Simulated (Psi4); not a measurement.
# HNO2 (nitrous acid) at MP2/cc-pVQZ (density fitting, density fitting for correlation, sweep point 3)

What is the vertical electron affinity of HNO2 (nitrous acid) at MP2/cc-pVQZ (density fitting, density fitting for correlation, sweep point 3)? 

Program for the calculation: Psi4 1.11.

**Experimental background.**

Nitrous acid has planar trans and cis conformers, which need separate calculations. For the ideal gas at 0 K, a reference work gives formation enthalpies from the elements of $-17.37 \pm 0.32$ kcal/mol (trans) and $-16.85 \pm 0.32$ kcal/mol (cis) [1]. Another compilation gives $-78.66$ and $-76.57$ kJ/mol, respectively, for the gas [2]; these fit room temperature rather than 0 K, since the thermal shift makes the formation enthalpy more negative by roughly 6 kJ/mol. Both place trans lower, by $0.52$ kcal/mol [1] and $2.09$ kJ/mol [2]. Zero-point energy makes the 0 K formation enthalpies less negative than static reaction energies, by roughly 5 kcal/mol. The total dipole moment of the gas-phase cis conformer is compiled as $1.423$ D [4].

Infrared spectra were taken at 11 K in solid argon, on material sublimed from electron-irradiated ice and redeposited with the argon; both conformers were identified by comparison with literature band positions [3]. The trans lines include the O–H stretch at $3568.4$ cm$^{-1}$, the N=O stretch at $1688.1$ cm$^{-1}$ and, as the lower member of a close pair, the N–O–H bend at $1263.8$ cm$^{-1}$ [3]. For cis, the N=O stretch lies at $1632.8$ cm$^{-1}$ and the N–O stretch at $850.2$ cm$^{-1}$ [3]. These are anharmonic fundamentals of a molecule held in a matrix. A harmonic calculation should place the O–H stretch higher, by roughly 200 cm$^{-1}$, mostly through anharmonicity, with a smaller contribution from the lowering of this mode by argon.

Sources

[1] a printed reference work, on enthalpies of formation of small gas molecules
[2] a printed reference work, on thermochemical data and chemical exergy of inorganic compounds
[3] "VIZSLA -- Versatile Ice Zigzag Sublimation Setup for Laboratory Astrochemistry" (2021, arXiv:2107.00445)
[4] a printed reference work, on electric dipole moments of small molecules

The runs below aren't set against these values.

### Step 1. The system as given

HNO2 has 4 atoms, charge 0, and is taken as a singlet. SMILES: `O=NO`. Geometry: relaxed at PBE0-D4/def2-TZVP.

Bond lengths: O1–N2 1.162 Å, N2–O3 1.397 Å, O3–H4 0.967 Å. Angles: O1–N2–O3 111.2°, N2–O3–H4 102.9°.

### Step 2. A single-point energy at MP2/cc-pVQZ (density fitting, density fitting for correlation, sweep point 3)

calc.dat

```
memory 1600 MB

molecule {
  0 1
  O      0.78168521     0.08925176     2.71602777
  N      0.60499582    -0.79255114     0.71312595
  O     -0.68530918     0.82138836    -0.93097358
  H     -0.70135295    -0.11808899    -2.49818014
  units bohr
  symmetry c1
}

set puream true
set scf_type df
set num_frozen_docc 3

energy('mp2/cc-pVQZ')
print_variables()
```

Started as:

```sh
$ psi4 -i calc.dat -o calc.out -n 1
```

calc.out:

```text
[...]
  Running in c1 symmetry.
[...]
  Nuclear repulsion =   70.553867082187708
[...]
  Multiplicity = 1
[...]
  Nalpha       = 12
  Nbeta        = 12
[...]
    Number of basis functions: 195
[...]
   @DF-RHF iter   1:  -204.64788863814678   -6.71185e-01   2.52189e-03 DIIS/ADIIS
[...]
   @DF-RHF iter  13:  -204.74035652920702   -1.06013e-11   2.46652e-09 DIIS
[...]
    Orbital Energies [Eh]
    ---------------------
    Doubly Occupied:
       1A    -20.653498     2A    -20.637798     3A    -15.787821
       4A     -1.613579     5A     -1.409928     6A     -0.944448
       7A     -0.791850     8A     -0.732816     9A     -0.689197
      10A     -0.623018    11A     -0.528102    12A     -0.456657
[...]
  @DF-RHF Final Energy:  -204.74035652920702
   => Energetics <=
    Nuclear Repulsion Energy =             70.5538670821877076
    One-Electron Energy =                -420.8510203101624256
    Two-Electron Energy =                 145.5567966987676982
    Total Energy =                       -204.7403565292070198
[...]
 Multipole Moments:
 ------------------------------------------------------------------------------------
     Multipole            Electronic (a.u.)      Nuclear  (a.u.)        Total (a.u.)
 ------------------------------------------------------------------------------------
 L = 1.  Multiply by 2.5417464519 to convert [e a0] to [Debye]
 Dipole X            :          0.3825285           -0.4475488           -0.0650203
 Dipole Y            :         -0.2950538           -0.0906441           -0.3856979
 Dipole Z            :          0.7830892           -1.6187798           -0.8356906
 Magnitude           :                                                    0.9226967
[...]
```

Wall time 3.3 s (1 thread of Intel Xeon Platinum 8488C (Sapphire Rapids), shared host); peak memory 0.36 GiB.

### Step 3. The doublet anion at the same level

hno2.dat

```
memory 1600 MB

molecule m {
  -1 2
  O      0.78168521     0.08925176     2.71602777
  N      0.60499582    -0.79255114     0.71312595
  O     -0.68530918     0.82138836    -0.93097358
  H     -0.70135295    -0.11808899    -2.49818014
  units bohr
  symmetry c1
}

set {
  basis           cc-pVQZ
  reference       uhf
  puream          true
  scf_type        df
  num_frozen_docc 3
  maxiter         100
}

energy("mp2")
print_variables()
```

Started as:

```sh
$ psi4 -i hno2.dat -o hno2.out -n 1
```

hno2.out:

```text
[...]
  Running in c1 symmetry.
[...]
  Nuclear repulsion =   70.553867082187708
[...]
  Multiplicity = 2
[...]
  Nalpha       = 13
  Nbeta        = 12
[...]
    Number of basis functions: 195
[...]
   @DF-UHF iter   1:  -204.58420500225975   -6.07501e-01   2.70360e-03 DIIS/ADIIS
[...]
   @DF-UHF iter  15:  -204.70718658078476   -1.51203e-11   5.78408e-09 DIIS
[...]
   @S^2 Observed:                7.680119940E-01
[...]
    Orbital Energies [Eh]
    ---------------------
    Alpha Occupied:
       1A    -20.327887     2A    -20.263128     3A    -15.371136
       4A     -1.270704     5A     -1.097796     6A     -0.643707
       7A     -0.465342     8A     -0.448648     9A     -0.401172
      10A     -0.294926    11A     -0.275934    12A     -0.122284
      13A     -0.041379
    Alpha Virtual:
      14A      0.309688    15A      0.532983    16A      0.559835
      17A      0.675489    18A      0.693417    19A      0.697761
      20A      0.745685    21A      0.774202    22A      0.825512
      23A      0.827355    24A      0.837324    25A      0.864746
[...]
  @DF-UHF Final Energy:  -204.70718658078476
   => Energetics <=
    Nuclear Repulsion Energy =             70.5538670821877076
    One-Electron Energy =                -428.9838265344083084
    Two-Electron Energy =                 153.7227728714358364
    Total Energy =                       -204.7071865807847644
  UHF NO Occupations:
  HONO-2 :   11  A 1.9972208
  HONO-1 :   12  A 1.9951043
[...]
 Multipole Moments:
 ------------------------------------------------------------------------------------
     Multipole            Electronic (a.u.)      Nuclear  (a.u.)        Total (a.u.)
 ------------------------------------------------------------------------------------
 L = 1.  Multiply by 2.5417464519 to convert [e a0] to [Debye]
 Dipole X            :          0.2229681           -0.4475488           -0.2245806
 Dipole Y            :         -0.0413643           -0.0906441           -0.1320084
 Dipole Z            :          0.6669993           -1.6187798           -0.9517805
 Magnitude           :                                                    0.9867871
[...]
```

It took 4.2 s on 1 thread of Intel Xeon Platinum 8488C (Sapphire Rapids), shared host; peak memory 0.37 GiB.

### Step 4. What came out

At MP2/cc-pVQZ (density fitting, density fitting for correlation, sweep point 3), 3 core orbitals frozen:

```
                                                                 quantity          value
                                               singlet HNO2: total energy  -205.46945 Eh
                        singlet HNO2: HOMO energy (Hartree–Fock orbitals)      -12.43 eV
                        singlet HNO2: LUMO energy (Hartree–Fock orbitals)        2.75 eV
                      singlet HNO2: HOMO–LUMO gap (Hartree–Fock orbitals)       15.17 eV
                singlet HNO2: correlation energy (3 core orbitals frozen)     -729.1 mEh
                                              doublet anion: total energy  -205.43143 Eh
doublet anion: HOMO energy (Hartree–Fock orbitals) (highest over α and β)       -1.13 eV
 doublet anion: LUMO energy (Hartree–Fock orbitals) (lowest over α and β)        8.43 eV
               doublet anion: correlation energy (3 core orbitals frozen)     -724.2 mEh
                         doublet anion: ⟨S²⟩ of the reference determinant          0.768
                        vertical electron affinity (to the doublet anion)      -1.035 eV
```

What this shows: The anion lies 1.03 eV (100 kJ/mol) above the neutral: the electron isn't bound at this level, and such a value depends on the basis. Without diffuse functions anions come out too high.
